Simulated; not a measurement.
**KI: forces, levels, charges and fields**

Aim: for KI, a database structure at a slightly changed volume, find whether it is a metal or has a gap, how the charge is shared and how far the cell is from equilibrium. The atoms and the cell stay fixed.

All numbers below are computed with an electronic-structure code (DFT, PBE, no spin polarisation, plane waves, PAW).

**Measured values to compare with.**

From a printed reference work, monograph, for a bulk crystal of KI: band gap 6.32 eV.

The results are compared with them further down.

## Step 1: The structure

It takes space group Fm-3m (No. 225, cubic). The conventional cell has a = 7.000 Å, b = 7.000 Å, c = 7.000 Å, α = 90.00°, β = 90.00°, γ = 90.00°. Around K (site symmetry m-3m) lie 6 I at 3.50 Å. I (site symmetry m-3m) is surrounded by 6 K at 3.50 Å.

As a file:

```
CELL_PARAMETERS angstrom
0.00000 3.50016 3.50016
3.50016 0.00000 3.50016
3.50016 3.50016 0.00000
ATOMIC_POSITIONS crystal
K 0.00000 0.00000 0.00000
I 0.50000 0.50000 0.50000
```

The run starts from a saved solution of this cell (checkpoint.read), perhaps found on another mesh.

## Step 2: Self-consistent run

File input.yaml:

```yaml
crystal:
  lattice:
    - [0.0, 3.500158, 3.500158]
    - [3.500158, 0.0, 3.500158]
    - [3.500158, 3.500158, 0.0]
  atoms:
    - { symbol: K, position: [0.0, 0.0, 0.0] }
    - { symbol: I, position: [0.5, 0.5, 0.5] }
  symmetry: { tolerance: 0.0003 }
kpoints:
  mp_grid: { grid: [6, 6, 6], shift: [0, 0, 0] }
  band_path:
    path:
      - [0.0, 0.0, 0.0]
      - [0.5, 0.0, 0.5]
      - [0.625, 0.25, 0.625]
      - [0.375, 0.375, 0.75]
      - [0.0, 0.0, 0.0]
      - [0.5, 0.5, 0.5]
      - [0.5, 0.25, 0.75]
      - [0.5, 0.0, 0.5]
    npoints: 8
magnetization:
  spin_polarized: false
scf:
  occupations: { method: methfessel_paxton, width: 0.0715 }
  lower_state_search: "off"
  max_iter: 200
hamiltonian:
  pseudopotentials: { kind: paw }
  xc: pbe
basis:
  ecutwfc: 420
  fft_grid_basis: typed
output:
  forces: true
  stress: true
  eigenvalues: true
  bader: true
  populations: true
  elf: true
  write_potential: true
  volumetric_format: npy
  dos:
    e_range: [-12, 8]
    de: 0.05
    projected: { site_lists: { I: [I], K: [K] } }
checkpoint:
  read: saved_state
```

Log (excerpt; [...] marks lines left out):

```text
Warning: checkpoint.read: basis.xc_grid differs: saved 1, current 2 (points along each axis for each point of the dense box; where the key is left out runs that use forces, runs that use the stress, dielectric runs by a finite field, finite-displacement phonons, runs of [...]
Warning: RAYON_NUM_THREADS=1 ignored (pool sized by the plan → 1); use --threads N
[...]
Pseudopotentials: kind: paw
Pseudopotential: K, paw, valence charge 9, recommended cutoff 420 eV (normal), K.paw
Pseudopotential: I, paw, valence charge 17, recommended cutoff 420 eV (normal), I.paw
Functional definition: PBE
[...]
Crystal: 2 atoms, lattice volume = 85.762 Å³
Basis set: ecut = 420 eV, 1687 PW (Γ), exchange–correlation on 72×72×72 points (8 copies of the dense FFT grid, shifted against one another)
Bands: 17, of which v1, the nominal top of the filled ones, is band 13 counted from 1 (12 counted from 0)
Symmetry: 48 space group operations
Space group: Fm-3m (ITA 225), of the structure as read, at distance tolerance 1.3e-3 Å
k-points: 16 of 216
[...]
SCF iter   1: F=—  HF=-9053.677704 eV  |F-HF|=—  |Δ(HF+E_count)|=         —  Δρ=2.98e-4  dr2=1.48e-4  ethr=6.51e-7  ⟨swp⟩=3.0  Hψ=2288  notcnv=0
[...]
SCF iter   5: F=-9053.678182 eV  HF=-9053.678182 eV  |F-HF|=1.05e-8  |Δ(HF+E_count)|=   9.02e-8  S|Δr|=    0.00e0  Δρ=2.28e-6  dr2=3.36e-9  ethr=3.85e-10  ⟨swp⟩=10.4  Hψ=1917  notcnv=0
[...]
NSCF: frozen V_eff on 57 k-points
SCF converged after 5 iterations
Stability not checked: this state was not tested for a lower state beside it, because cold or Methfessel-Paxton smearing, or corrected tetrahedra, fill the levels in a way that the test cannot read (fill_not_monotonic; see scf.lower_state_search)
Free energy (F): -9053.678182 eV
[...]
E sigma→0 (E₀):  -9053.678182 eV
Fermi energy:    4.506770 eV
Step filling:    the computed levels leave a gap of 4.0332 eV = 56.4 smearing widths at the electron count; against every level under it full and every level over it empty, smearing changes F+E_penalty+E_count by +0.00e0 meV and its σ→0 estimate by +0.00e0 meV
[...]
--- Forces (eV/Å), atoms counted from 1 ---
  atom   1  K     -0.00000000     0.00000000     0.00000000
  atom   2  I      0.00000000    -0.00000000    -0.00000000
[...]
--- Stress (GPa, compression-positive) ---
        0.980992       0.000000       0.000000
        0.000000       0.980992       0.000000
        0.000000       0.000000       0.980992
  P = ⅓ Tr σ = 0.9810 GPa (9.810 kbar)
--- Band table (eV; the first three rows and the last of 16) ---
  k-point 0: bands = ["-40.2660", "-40.2660", "-40.2629", "-40.2629", "-40.2629", "-25.9577", "-9.4494", "-9.4494", "-9.4494", "-8.0554", "2.4895", "2.4895", "2.4895", "6.5227", "8.9843", "8.9843", "8.9843"]
[...]
--- Löwdin populations: 2 sites ---
  site symbol       q [e]
     0      K      8.3047
     1      I     17.6444
  spilling = 0.001960 (of n_electrons = 26.000000)
--- Bader charges: 2 sites ---
  site symbol  charge [e]  shift [e]
     0      K      0.8090     0.0000
     1      I     -0.8090     0.0000
  estimated error of the sums over rays = 8.0e-5 e
```

Run time: 10 s. Hardware: 1 thread of an Arm CPU, shared host; peak memory 0.33 GiB.

## Step 3: How far from equilibrium

All forces vanish by the symmetry of the sites.

Principal stresses (compression positive): 0.98, 0.98, 0.98 GPa; their mean, the pressure, is 0.98 GPa.

## Step 4: The band path (bands.tsv)

From bands.tsv, levels at the corners of the path, in eV from the valence-band top on the mesh:

```
point  band 11  band 12  band 13  band 14  band 15  band 16
    Γ     0.00     0.00     0.00     4.03     6.50     6.50
    X    -1.04    -0.38    -0.38     4.90     5.84     8.13
    U    -0.89    -0.79    -0.40     5.60     6.73     7.69
    K    -0.89    -0.79    -0.40     5.60     6.73     7.69
    Γ     0.00     0.00     0.00     4.03     6.50     6.50
    L    -1.38    -0.36    -0.36     5.56     7.79     8.22
    W    -0.76    -0.76    -0.63     6.48     6.48     6.72
    X    -1.04    -0.38    -0.38     4.90     5.84     8.13
```

The same bands between the corners:

```
distance (1/Å)  band 13  band 14
          0.00     0.00     4.03
          0.22    -0.07     4.53
          0.45    -0.21     5.38
          0.67    -0.34     5.05
          0.90    -0.38     4.90
          0.98    -0.38     4.95
          1.06    -0.39     5.11
          1.14    -0.40     5.33
          1.21    -0.40     5.60
          1.35    -0.45     5.90
          1.49    -0.51     6.38
          1.63    -0.45     5.90
          1.76    -0.40     5.60
          2.00    -0.38     6.34
          2.24    -0.26     5.64
          2.48    -0.08     4.59
          2.72     0.00     4.03
          2.91    -0.06     4.43
          3.11    -0.19     5.13
          3.30    -0.31     5.47
          3.49    -0.36     5.56
          3.65    -0.37     5.72
          3.81    -0.41     6.08
          3.97    -0.51     6.38
          4.13    -0.63     6.48
          4.24    -0.60     5.84
          4.35    -0.51     5.34
          4.47    -0.42     5.01
          4.58    -0.38     4.90
```

## Step 5: Density of states

States per cell by energy window, from dos.tsv and pdos.tsv (tetrahedra; eV from the Fermi level):

```
from    to  total   I p   K s
-4.0  -3.0   1.05  0.91  0.12
-3.0  -2.0   4.96  4.79  0.08
-2.0  -1.0   0.00  0.00  0.00
-1.0   0.0   0.00  0.00  0.00
 0.0   1.0   0.00  0.00  0.00
 1.0   2.0   0.00  0.00  0.00
 2.0   3.0   0.10  0.01  0.07
 3.0   4.0   1.72  0.05  0.35
```

On the mesh the valence top lies at -2.02 eV and the conduction bottom at 2.02 eV on this scale.

## Step 6: How the electrons are shared

By element, from the tables in the log (a charge is positive for electrons lost): Löwdin charges also hold the electrons that the projection spills.

```
element  atoms  Bader charge (e)  Bader volume (Å³)  Löwdin charge (e)
      K      1             +0.81               23.1              +0.70
      I      1             -0.81               62.5              -0.64
```

## Step 7: Maps of the fields

Maps in the plane spanned by b and c at height 0.500 along a (axes of the input's cell), one cell: b runs left to right (15 points from zero), c bottom to top (15 points), 60° apart. Near the nuclei they are pseudo-fields.

Valence density. Values in e/Å³, 15 rows by 15 columns:
```
 0.02  0.03  0.04  0.05  0.06  0.05  0.04  0.03  0.02  0.02  0.01  0.01  0.01  0.01  0.01
 0.02  0.04  0.06  0.10  0.12  0.13  0.11  0.08  0.05  0.03  0.02  0.01  0.01  0.01  0.01
 0.02  0.05  0.10  0.17  0.25  0.31  0.29  0.21  0.13  0.07  0.03  0.02  0.01  0.01  0.01
 0.03  0.06  0.12  0.25  0.45  0.64  0.69  0.55  0.35  0.18  0.08  0.04  0.02  0.01  0.01
 0.02  0.05  0.13  0.31  0.64  1.07  1.72  1.40  0.85  0.45  0.20  0.08  0.03  0.02  0.01
 0.02  0.04  0.11  0.29  0.69  1.72  7.18  9.34  4.01  0.97  0.45  0.18  0.07  0.03  0.02
 0.02  0.03  0.08  0.21  0.55  1.40  9.34 17.60 14.60  4.01  0.85  0.35  0.13  0.05  0.02
 0.02  0.02  0.05  0.13  0.35  0.85  4.01 14.60 17.60  9.34  1.40  0.55  0.21  0.08  0.03
 0.02  0.02  0.03  0.07  0.18  0.45  0.97  4.01  9.34  7.18  1.72  0.69  0.29  0.11  0.04
 0.02  0.01  0.02  0.03  0.08  0.20  0.45  0.85  1.40  1.72  1.07  0.64  0.31  0.13  0.05
 0.03  0.01  0.01  0.02  0.04  0.08  0.18  0.35  0.55  0.69  0.64  0.45  0.25  0.12  0.06
 0.02  0.01  0.01  0.01  0.02  0.03  0.07  0.13  0.21  0.29  0.31  0.25  0.17  0.10  0.05
 0.02  0.01  0.01  0.01  0.01  0.02  0.03  0.05  0.08  0.11  0.13  0.12  0.10  0.06  0.04
 0.02  0.01  0.01  0.01  0.01  0.01  0.02  0.02  0.03  0.04  0.05  0.06  0.05  0.04  0.03
 0.02  0.02  0.02  0.02  0.03  0.02  0.02  0.02  0.02  0.02  0.02  0.03  0.02  0.02  0.02
```

ELF. Ten even steps from '0' (0.01) to '9' (0.79):
```
013565420000000
036899875100000
158999999730000
169998889983000
159987778998300
048987335799710
027987341589950
005998514378972
001799753378984
100389987778995
100038998889996
100003799999985
000000157899863
000000002456531
000111000011100
```

Atoms within 0.2 Å of the plane, in fractions of b and c: I at (0.50, 0.50).

Along short contacts, where the density is least:

```
contact  length (Å)  minimum at (fraction)  density (e/Å³)   ELF
  K1–I2       3.500                   0.42           0.068  0.04
```

```
fraction   K1–I2
     0.2    1.76
     0.3   0.333
     0.4  0.0776
     0.5  0.0896
     0.6   0.227
     0.7   0.612
     0.8    1.96
```

(Smooth valence density in e/Å³ at fractions of each contact.)

## Step 8: Outcome

| quantity | value |
| --- | --- |
| largest force | 0.000 eV/Å |
| pressure | 1.0 GPa |
| formation energy (elements from separate runs) | -1.49 eV/atom |
| gap (mesh and path) | 4.03 eV, direct |
| Bader charges | K +0.81, I -0.81 e |

What this shows: It is gapped: 4.03 eV, direct at the points sampled; within 0.7 eV of the edges the states project mainly on I p (98 %) below and K s (75 %) and I s (16 %) above. The run has no spin-orbit coupling, which matters for the gap with elements this heavy. Set against separate runs on the elements (K bcc, solid I2 (Cmce)), it forms at -1.49 eV per atom, so it is bound against them, though other compounds may compete. At the density minimum between K and I (3.50 Å) the ELF is 0.04 and the density 0.07 e/Å³, a closed-shell (ionic or weak) contact. The pressure of 1.0 GPa says the cell is too small.

A measured gap of KI is 6.32 eV (a printed reference work, monograph); the calculated 4.03 eV misses it by -36.2 %. The calculation is for zero temperature, without spin-orbit coupling, at a pressure of 1.0 GPa, and reads a Kohn-Sham gap on the points sampled.
